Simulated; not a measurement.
# Co (Cobalt) (101): surface energy and levels, part 4 of 4

This session takes Co (Cobalt) and sets out to relax the bulk, then compute energy, relaxation and work function or band edges of the (101) face.

DFT PBE, scalar-relativistic, plane waves, PAW. Earlier steps stand in the parts before.

## 7. All atoms of the slab relaxed

input.yaml reads:

```yaml
crystal:
  lattice:
    - [2.4937685535, 0.0, 0.0]
    - [-1.2468842768, 4.574909801, 0.0]
    - [0.0, 0.0, 26.7405994454]
  atoms:
    - { symbol: Co, position: [0.7828505718, 0.5657011437, 0.2804723961], spin: 1.86 }
    - { symbol: Co, position: [0.0514212274, 0.1028424547, 0.2923387531], spin: 1.86 }
    - { symbol: Co, position: [0.3942745049, 0.7885490098, 0.3516705379], spin: 1.86 }
    - { symbol: Co, position: [0.6628451604, 0.3256903208, 0.3635368949], spin: 1.86 }
    - { symbol: Co, position: [0.005698438, 0.011396876, 0.4228686797], spin: 1.86 }
    - { symbol: Co, position: [0.2742690935, 0.548538187, 0.4347350367], spin: 1.86 }
    - { symbol: Co, position: [0.617122371, 0.2342447421, 0.4940668215], spin: 1.86 }
    - { symbol: Co, position: [0.8856930266, 0.7713860531, 0.5059331785], spin: 1.86 }
    - { symbol: Co, position: [0.2285463041, 0.4570926082, 0.5652649633], spin: 1.86 }
    - { symbol: Co, position: [0.4971169596, 0.9942339192, 0.5771313203], spin: 1.86 }
    - { symbol: Co, position: [0.8399702372, 0.6799404744, 0.6364631051], spin: 1.86 }
    - { symbol: Co, position: [0.1085408927, 0.2170817854, 0.6483294621], spin: 1.86 }
    - { symbol: Co, position: [0.4513941702, 0.9027883405, 0.7076612469], spin: 1.86 }
    - { symbol: Co, position: [0.7199648258, 0.4399296515, 0.7195276039], spin: 1.86 }
basis:
  ecutwfc: 420
kpoints:
  mp_grid: { grid: [14, 8, 1] }
hamiltonian:
  xc: pbe
scf:
  occupations: { method: gaussian, width: 0.1 }
output:
  forces: true
  eigenvalues: true
  populations: true
  write_density: true
  write_potential: true
  elf: true
  volumetric_format: npy
magnetization:
  spin_polarized: true
relax:
  adjacent_minimum: "off"
  f_tol: 0.02
  max_steps: 60
efield:
  axis: 3
  dipole_correction: true
checkpoint:
  read: start.run
  write: ck
  compress: false
  write_wavefunctions: false
  write_every: 100000
```

Started as:

```console
dft run input.yaml --threads 4 --pin off --max-ram 10240MiB --backend cpu --events-out ev --progress --plain --runs-dir out
```

The log of the run:

```text
Warning: crystal.symmetry: narrowed to the stabiliser of the k-point mesh — unitary ops 2 → 1; excluded 1 operation that carries a point of the 14×8×1 mesh (shift [0, 0, 0]) off the mesh (the run samples exactly the mesh kpoints.mp_grid names, as under crystal.symmetry.detect: false, and its converged state has the mesh's symmetry, not the crystal's; ε∞, the Born charges and the force constants of a linear response (`dielectric:` by the response, `phonons.method: dfpt`) are averaged over those of the crystal's operations that the state keeps within a tolerance, where `mesh_tensors`, `unaveraged_element` or `gamma_mean_max_change_ev_ang2` stands beside them; a row that `dielectric.field_direction` solves alone is averaged likewise, with nothing beside; a Γ-centred mesh of equal divisions is mapped onto itself by every operation and keeps the whole group, as does a half-shifted one under kpoints.further_shifts: images)
Warning: RAYON_NUM_THREADS=4 ignored (pool sized by the plan → 4); use --threads N
Engine: dft, x86_64-unknown-linux-gnu
Pseudopotentials: kind: paw
Pseudopotential: Co, paw, valence charge 17, recommended cutoff 420 eV (normal), Co.paw
Functional definition: PBE
  parameter kappa = 0.804
  parameter beta = 0.06672455060314922
  exchange = pbe_x(kappa = kappa, mu = beta*pi^2/3)
  correlation = pbe_c(beta = beta)
Crystal: 14 atoms, lattice volume = 305.077 Å³
Basis set: ecut = 420 eV, 5923 PW (Γ), exchange–correlation on 36×64×360 points (8 copies of the dense FFT grid, shifted against one another)
Bands: 159, of which v1, the nominal top of the filled ones, is band 119 counted from 1 (118 counted from 0)
Symmetry: 1 space group operations
k-points: 58 of 112 (time reversal used)
Non-local potential: Co, projectors of the file, l = 0: 3, l = 1: 2, l = 2: 3, l = 3: 1
PAW form: soft (Blöchl's): semilocal exchange-correlation on the pseudo side does not see the compensation charge
PAW one-centre angular grid: Co, 590 points (default); XC on 64 Gauss nodes
Initial density: read from a saved state, or passed on in memory by an earlier SCF of this step, an earlier step, the calling program or the single point that the run made first
Stability of the state it starts from, as read at its close in the collinear treatment: not read negative (Ritz values of 1 − χ₀K, real part plus size of imaginary part, from 0.82 to 0.90, by its mixing steps under no symmetry); its run was given moments
Starting moments: Σ|m| = 26.04 μB on 14 of 14 sites; this step starts from the density that it was given
Initial wavefunctions: pseudopotential atomic-orbital guess
Functional: x = pbe(κ = 0.804, μ = 0.2195149727645171), c = pbe(β = 0.06672455060314922)
iter 1 solved again at ethr=2.05e-6 eV; its pass at ethr=3.10e-3 eV (dr2=4.88e-3 eV) is discarded
SCF iter   1: F=—  HF=-71762.646899 eV  |F-HF|=—  |Δ(HF+E_count)|=         —  Δρ=4.37e-6 (↑3.07e-6 ↓4.37e-6)  dr2=8.80e-8  dr2_m=1.41e-8  M=23.272 μB ∫|m|=25.551 μB  β_m=1.20  ethr=2.05e-6  p=-0.000 e·Å  D=-1.49e-7 V/Å  ΔV_dip=0.00 eV  dr2_dipole=6.83e-10  V_vac-E_F(+/−)=4.81/4.81 eV  ⟨swp⟩=4.5  Hψ=134224  notcnv=0  defer=1
efield: sawtooth ramp at fractional position 0.9500 (placed from the atoms, in the widest stretch of the axis that holds none; the zero of the levels goes with the place), width 0.1000; the density the first Hamiltonian is built on has a dipole p = -0.000 e·Å; the dipole correction subtracts the counter field D = -1.49e-7 V/Å, which shifts the + side's vacuum level by +0.00 eV against the − side's; the planar-averaged density in the ramp window peaks in size at 1.1e-5 e/Å³
eigensolver tolerance schedule: the retry pair's looser diagonalisation over-reported the residual by 55478.79 of it (diagonalisation noise at an unbounded share of the residual, at the tolerance the schedule requests for it); recorded, not acted on — ethr = c·dr2/N_el stays at c = 1.0e-1
[... 19 lines left out ...]
Free energy (F): -71762.677522 eV
Harris-Foulkes:  -71762.677522 eV  (|F-HF|=7.01e-8)
Internal energy: -71762.603476 eV  (E = F + TS)
E sigma→0 (E₀):  -71762.640499 eV
Entropy (-TS):   -0.074046 eV (-5.289 meV/atom)
Fermi energy:    6.994585 eV
Dipole field:    D = -0.000007 V/Å  (p = -0.000012 e·Å, saw-weighted, corrected)
Work function:   Φ+ = 4.8037 eV   Φ− = 4.8035 eV
Levels:          The Fermi level and band energies are counted from a zero that moves with the ramp; work functions are not
--- Per-component energies (eV) ---
  E_band       = -6193.734447
  E_kinetic    = 6343.245325
  E_local      = -553911.932423  (includes V_loc(G=0)·N_el)
  E_nonlocal   = 6370.221684
  E_hartree    = 272361.111791
  E_xc         = -2219.246565
  E_vxc        = -2863.179079  (∫ρ·V_xc dr)
  E_paw        = -21220.660862  (= ΣΔE_a)
  E_vpaw       = -6854.316353  (= ΣTr[D̂ρ^β])
  E_aug_tail   = 0.001113  (compensation charges beyond the density's cutoff)
  E_efield     = 0.000000  (sawtooth field / dipole correction)
  E_vefield    = 0.000000  (∫n·V_field dr)
  E_ewald      = 220514.656461
  E_smearing   = -0.074046  (= −TS)
  E_closure    = 0.000000  (closes the sum)
  Σ components = -71762.677522   (vs F -71762.677522, Δ=0.00e0)
--- Forces (eV/Å), atoms counted from 1 ---
  atom   1  Co     0.00074020     0.00327044    -0.00305799
  atom   2  Co    -0.00050432    -0.00630307    -0.00411927
  atom   3  Co     0.00008370     0.00221743     0.00765123
  atom   4  Co    -0.00022835     0.00150833    -0.00226328
  atom   5  Co     0.00015630     0.00046198     0.00236126
  atom   6  Co    -0.00010355    -0.00164323    -0.00265751
  atom   7  Co     0.00007429     0.00065152     0.00206378
  atom   8  Co    -0.00007429    -0.00064915    -0.00202353
  atom   9  Co     0.00010352     0.00163896     0.00267826
  atom  10  Co    -0.00015628    -0.00045418    -0.00235394
  atom  11  Co     0.00022843    -0.00151431     0.00225686
  atom  12  Co    -0.00008358    -0.00221407    -0.00767008
  atom  13  Co     0.00050403     0.00630016     0.00410287
  atom  14  Co    -0.00074010    -0.00327096     0.00303378
  max |Σ_I F_I| component: 2.42e-6 eV/Å
--- Band table (eV; the first three rows and the last of 116) ---
[... 4 lines left out ...]
--- Relaxed structure (4 steps of the walk, 4 accepted, 0 SCFs on fresh bases) ---
  F+E_penalty+E_count = -71762.67752203 eV   max|allowed force component| = 7.670e-3 eV/Å
  atoms:
    - { symbol: Co, position: [0.7827446290297362, 0.564822939886584, 0.2824741279087394] }
    - { symbol: Co, position: [0.048239823562168556, 0.0970084624614115, 0.29315464042843653] }
    - { symbol: Co, position: [0.39451923599249333, 0.7888588671761726, 0.35175459186424995] }
    - { symbol: Co, position: [0.6630065165247271, 0.3262339267920937, 0.3628374612078272] }
    - { symbol: Co, position: [0.005486848085010946, 0.010853567263951923, 0.423117267750221] }
    - { symbol: Co, position: [0.27420648217437615, 0.5486278131336336, 0.43459910281634745] }
    - { symbol: Co, position: [0.6170871160290083, 0.2339526333174494, 0.4942235687632436] }
    - { symbol: Co, position: [0.8857282254533652, 0.7716780356648779, 0.5057762092171338] }
    - { symbol: Co, position: [0.22860890952245408, 0.457002952894794, 0.5654007598903423] }
    - { symbol: Co, position: [0.4973284663518109, 0.9947770454621935, 0.5768826306522472] }
    - { symbol: Co, position: [0.8398089134738447, 0.679396940425475, 0.6371625907928873] }
    - { symbol: Co, position: [0.10829616529792752, 0.21677195583240638, 0.6482454873851256] }
    - { symbol: Co, position: [0.45457566376583114, 0.9086224714451121, 0.7068455132950188] }
    - { symbol: Co, position: [0.7200707879372468, 0.4408079546438464, 0.7175260480281805] }
--- Löwdin populations: 14 sites ---
  site symbol       q [e]    m [muB]
     0     Co     16.7798     1.8574
     1     Co     16.8074     1.7847
     2     Co     16.7894     1.6877
     3     Co     16.7731     1.7095
     4     Co     16.7817     1.6783
     5     Co     16.7859     1.6636
     6     Co     16.7772     1.6756
     7     Co     16.7772     1.6756
     8     Co     16.7859     1.6636
     9     Co     16.7817     1.6783
    10     Co     16.7731     1.7095
    11     Co     16.7894     1.6878
    12     Co     16.8074     1.7847
    13     Co     16.7798     1.8574
  spilling = 0.012651 (of n_electrons = 238.000000)
```

Run time: 18 min. Hardware: 4 threads of Intel Xeon Platinum 8259CL at 2.50GHz (Skylake/Cascade Lake), shared host; peak memory 4.2 GiB.

The steps of the relaxation:

| step | E - E(step 1) (eV/cell) | largest force component (eV/Å) |
| --- | --- | --- |
| 1 | 0.0000 | 0.3173 |
| 2 | -0.0173 | 0.2065 |
| 3 | -0.0302 | 0.0319 |
| 4 | -0.0304 | 0.0077 |

Step 1 is the start.

Read from this run: work function 4.80 eV.

Plane-averaged electrostatic potential energy of an electron across the slab, counted from the Fermi level:

z (Å), V (eV) and a bar:
```
     1.78       4.80 ##############################
     2.38       4.80 ##############################
     2.67       4.80 ##############################
     3.27       4.80 ##############################
     3.57       4.80 ##############################
     4.16       4.80 ##############################
     4.75       4.77 ##############################
     5.05       4.74 ##############################
     5.65       4.53 ##############################
     5.94       4.22 #############################
     6.54       2.19 ###########################
     7.13      -8.36 ############
     7.43     -15.67 ###
     8.02     -14.59 ####
     8.32      -7.47 ##############
     8.91      -7.17 ##############
     9.21     -14.31 #####
     9.80     -16.08 ##
    10.40      -3.46 ###################
    10.70      -4.41 ##################
    11.29     -17.06 #
    11.59     -17.68 
    12.18      -5.45 ################
    12.78      -8.06 #############
    13.07     -15.09 ###
    13.67     -15.09 ###
    13.96      -8.06 #############
    14.56      -5.45 ################
    15.15     -17.68 
    15.45     -17.06 #
    16.04      -4.41 ##################
    16.34      -3.46 ###################
    16.94     -16.08 ##
    17.53     -14.31 #####
    17.83      -7.17 ##############
    18.42      -7.47 ##############
    18.72     -14.59 ####
    19.31     -15.67 ###
    19.61      -8.36 ############
    20.20       2.19 ###########################
    20.80       4.22 #############################
    21.10       4.53 ##############################
    21.69       4.74 ##############################
    21.99       4.77 ##############################
    22.58       4.80 ##############################
    23.18       4.80 ##############################
    23.47       4.80 ##############################
    24.07       4.80 ##############################
    24.36       4.80 ##############################
    24.96       4.80 ##############################
```

By site:

| atom | moment in the atom's sphere (μB) | Löwdin electrons |
| --- | --- | --- |
| Co1 | 1.85 | 16.78 |
| Co2 | 1.78 | 16.81 |
| Co3 | 1.69 | 16.79 |
| Co4 | 1.72 | 16.77 |
| Co5 | 1.69 | 16.78 |
| Co6 | 1.67 | 16.79 |
| Co7 | 1.68 | 16.78 |
| Co8 | 1.68 | 16.78 |
| Co9 | 1.67 | 16.79 |
| Co10 | 1.69 | 16.78 |
| Co11 | 1.72 | 16.77 |
| Co12 | 1.69 | 16.79 |
| Co13 | 1.78 | 16.81 |
| Co14 | 1.85 | 16.78 |

The Löwdin counts miss 3.01 of the 238 electrons, which the atomic orbitals do not span, so they are no charges.

Axes a, b and c in the maps are those of this run's conventional cell (a, b, c = 9.150, 2.494, 26.741 Å).

Density in a lattice plane of the grid's cell (edges 9.15 and 26.74 Å, at 0.000 of the third edge), which holds Co.

Ten even steps from '0' (0.00 e/Å³) to '9' (39.79 e/Å³):
```
00000000
00000000
00000000
00000000
00000000
00002010
09000002
00000000
00200000
00000909
00200000
00000000
00090200
10000010
00000000
00000000
00000000
00000000
00000000
00000000
```
Columns run along the first of these edges and rows up along the second, over one cell in 8 and 20 even steps from the bottom left corner. Atoms in the plane (fractional): Co at (0.78, 0.28), Co at (0.05, 0.29), Co at (0.39, 0.35), Co at (0.66, 0.36), Co at (0.01, 0.42), Co at (0.27, 0.43), Co at (0.62, 0.49), Co at (0.89, 0.51), Co at (0.23, 0.57), Co at (0.50, 0.58), Co at (0.84, 0.64), Co at (0.11, 0.65), Co at (0.45, 0.71), Co at (0.72, 0.72).

ELF in the same plane.

Ten even steps from ' ' (0.00) to '@' (0.97):
```
                
                
                
                
::----::......--
----::::##..++--
..@@::--::::..**
----..--==::::..
--..**--::----::
..::--::::@@::@@
::--**..--::----
==--..----..::::
::--::@@..**..::
**::::------++..
..::----::--....
                
                
                
                
                
```
Columns run along the first of these edges and rows up along the second, over one cell in 8 and 20 even steps from the bottom left corner. Atoms in the plane (fractional): Co at (0.78, 0.28), Co at (0.05, 0.29), Co at (0.39, 0.35), Co at (0.66, 0.36), Co at (0.01, 0.42), Co at (0.27, 0.43), Co at (0.62, 0.49), Co at (0.89, 0.51), Co at (0.23, 0.57), Co at (0.50, 0.58), Co at (0.84, 0.64), Co at (0.11, 0.65), Co at (0.45, 0.71), Co at (0.72, 0.72).

Both are smooth fields of the valence electrons: close to the nuclei they are not physical.

Spin density (up less down) in a lattice plane of the grid's cell (edges 9.15 and 26.74 Å, at 0.000 of the third edge), which holds Co.

Values in e/Å³, 12 rows by 6 columns:
```
 0.00  0.00  0.00  0.00  0.00  0.00
 0.00  0.00  0.00  0.00  0.00  0.00
-0.01 -0.01 -0.01  0.02  0.07  0.00
 0.00  0.21 -0.02 -0.01 -0.03  0.13
-0.01  0.18  0.00  5.27 -0.02 -0.02
 0.00 -0.02 -0.02  0.00  1.05  0.91
 5.23  0.00  0.21 -0.01 -0.02 -0.02
-0.01 -0.02  0.19  0.00  0.13 -0.03
 0.02 -0.01 -0.01 -0.01  0.00  0.08
 0.00  0.00  0.00  0.00  0.00  0.00
 0.00  0.00  0.00  0.00  0.00  0.00
 0.00  0.00  0.00  0.00  0.00  0.00
```
Columns run along the first of these edges and rows up along the second, over one cell in 6 and 12 even steps from the bottom left corner. Atoms in the plane (fractional): Co at (0.78, 0.28), Co at (0.05, 0.29), Co at (0.39, 0.35), Co at (0.66, 0.36), Co at (0.01, 0.42), Co at (0.27, 0.43), Co at (0.62, 0.49), Co at (0.89, 0.51), Co at (0.23, 0.57), Co at (0.50, 0.58), Co at (0.84, 0.64), Co at (0.11, 0.65), Co at (0.45, 0.71), Co at (0.72, 0.72).

## 8. What the (101) slab gives

The surface energy is (E_slab − N·E_bulk) / 2A, with N = 14 atoms and A = 11.41 Å².

|  | as cut | relaxed |
| --- | --- | --- |
| surface energy, mean of both faces | 2.47 J/m² | 2.44 J/m² |
| work function | 4.82 eV | 4.80 eV |
| dipole along +c (e·Å/cell) | 0.000 | 0.000 |

How the layers moved (bottom to top):

| plane | atoms | spacing to the next, as cut (Å) | relaxed (Å) | change (%) | rumpling (Å) |
| --- | --- | --- | --- | --- | --- |
| 1 | Co | 0.317 | 0.286 | -10.0 | 0.000 |
| 2 | Co | 1.587 | 1.567 | -1.2 | 0.000 |
| 3 | Co | 0.317 | 0.296 | -6.6 | 0.000 |
| 4 | Co | 1.587 | 1.612 | +1.6 | 0.000 |
| 5 | Co | 0.317 | 0.307 | -3.2 | 0.000 |
| 6 | Co | 1.587 | 1.594 | +0.5 | 0.000 |
| 7 | Co | 0.317 | 0.309 | -2.6 | 0.000 |
| 8 | Co | 1.587 | 1.594 | +0.5 | 0.000 |
| 9 | Co | 0.317 | 0.307 | -3.2 | 0.000 |
| 10 | Co | 1.587 | 1.612 | +1.6 | 0.000 |
| 11 | Co | 0.317 | 0.296 | -6.6 | 0.000 |
| 12 | Co | 1.587 | 1.567 | -1.2 | 0.000 |
| 13 | Co | 0.317 | 0.286 | -10.0 | 0.000 |
| 14 | Co |  |  |  | 0.000 |

## 9. Outcome

This closing draws on all 4 parts. Changes of volume or cell count from the first structure of part 1.

```
                                 quantity                                                                       value
                       bulk: relaxed cell  a = 2.494 Å, b = 2.494 Å, c = 4.033 Å, α = 90.00°, β = 90.00°, γ = 120.00°
               bulk: space group (0.01 Å)                                                          P6_3/mmc (No. 194)
                             bulk: volume                                                               10.86 Å³/atom
                       bulk: total moment                                                                3.23 μB/cell
surface energy, (101), cut with Co on top                                                                   2.44 J/m²
 work function, (101), cut with Co on top                                                                     4.80 eV
```

The bulk cell shrank by 2.0 % in volume on relaxing. The start is a reported cell, which holds thermal expansion that this zero-temperature run lacks. Against the measured lattice constant a of Co, 2.5071 Å (293.15 K; a printed reference work, data compilation), the calculated 2.494 Å is off by -0.5 %. That is the cell relaxed with PBE, without thermal expansion or zero-point motion. The outermost spacing of (101) contracts by 10.0 %, and relaxation gains 0.022 J/m² a face. The moment of the top atom is 1.85 μB against 1.69 μB in the middle.
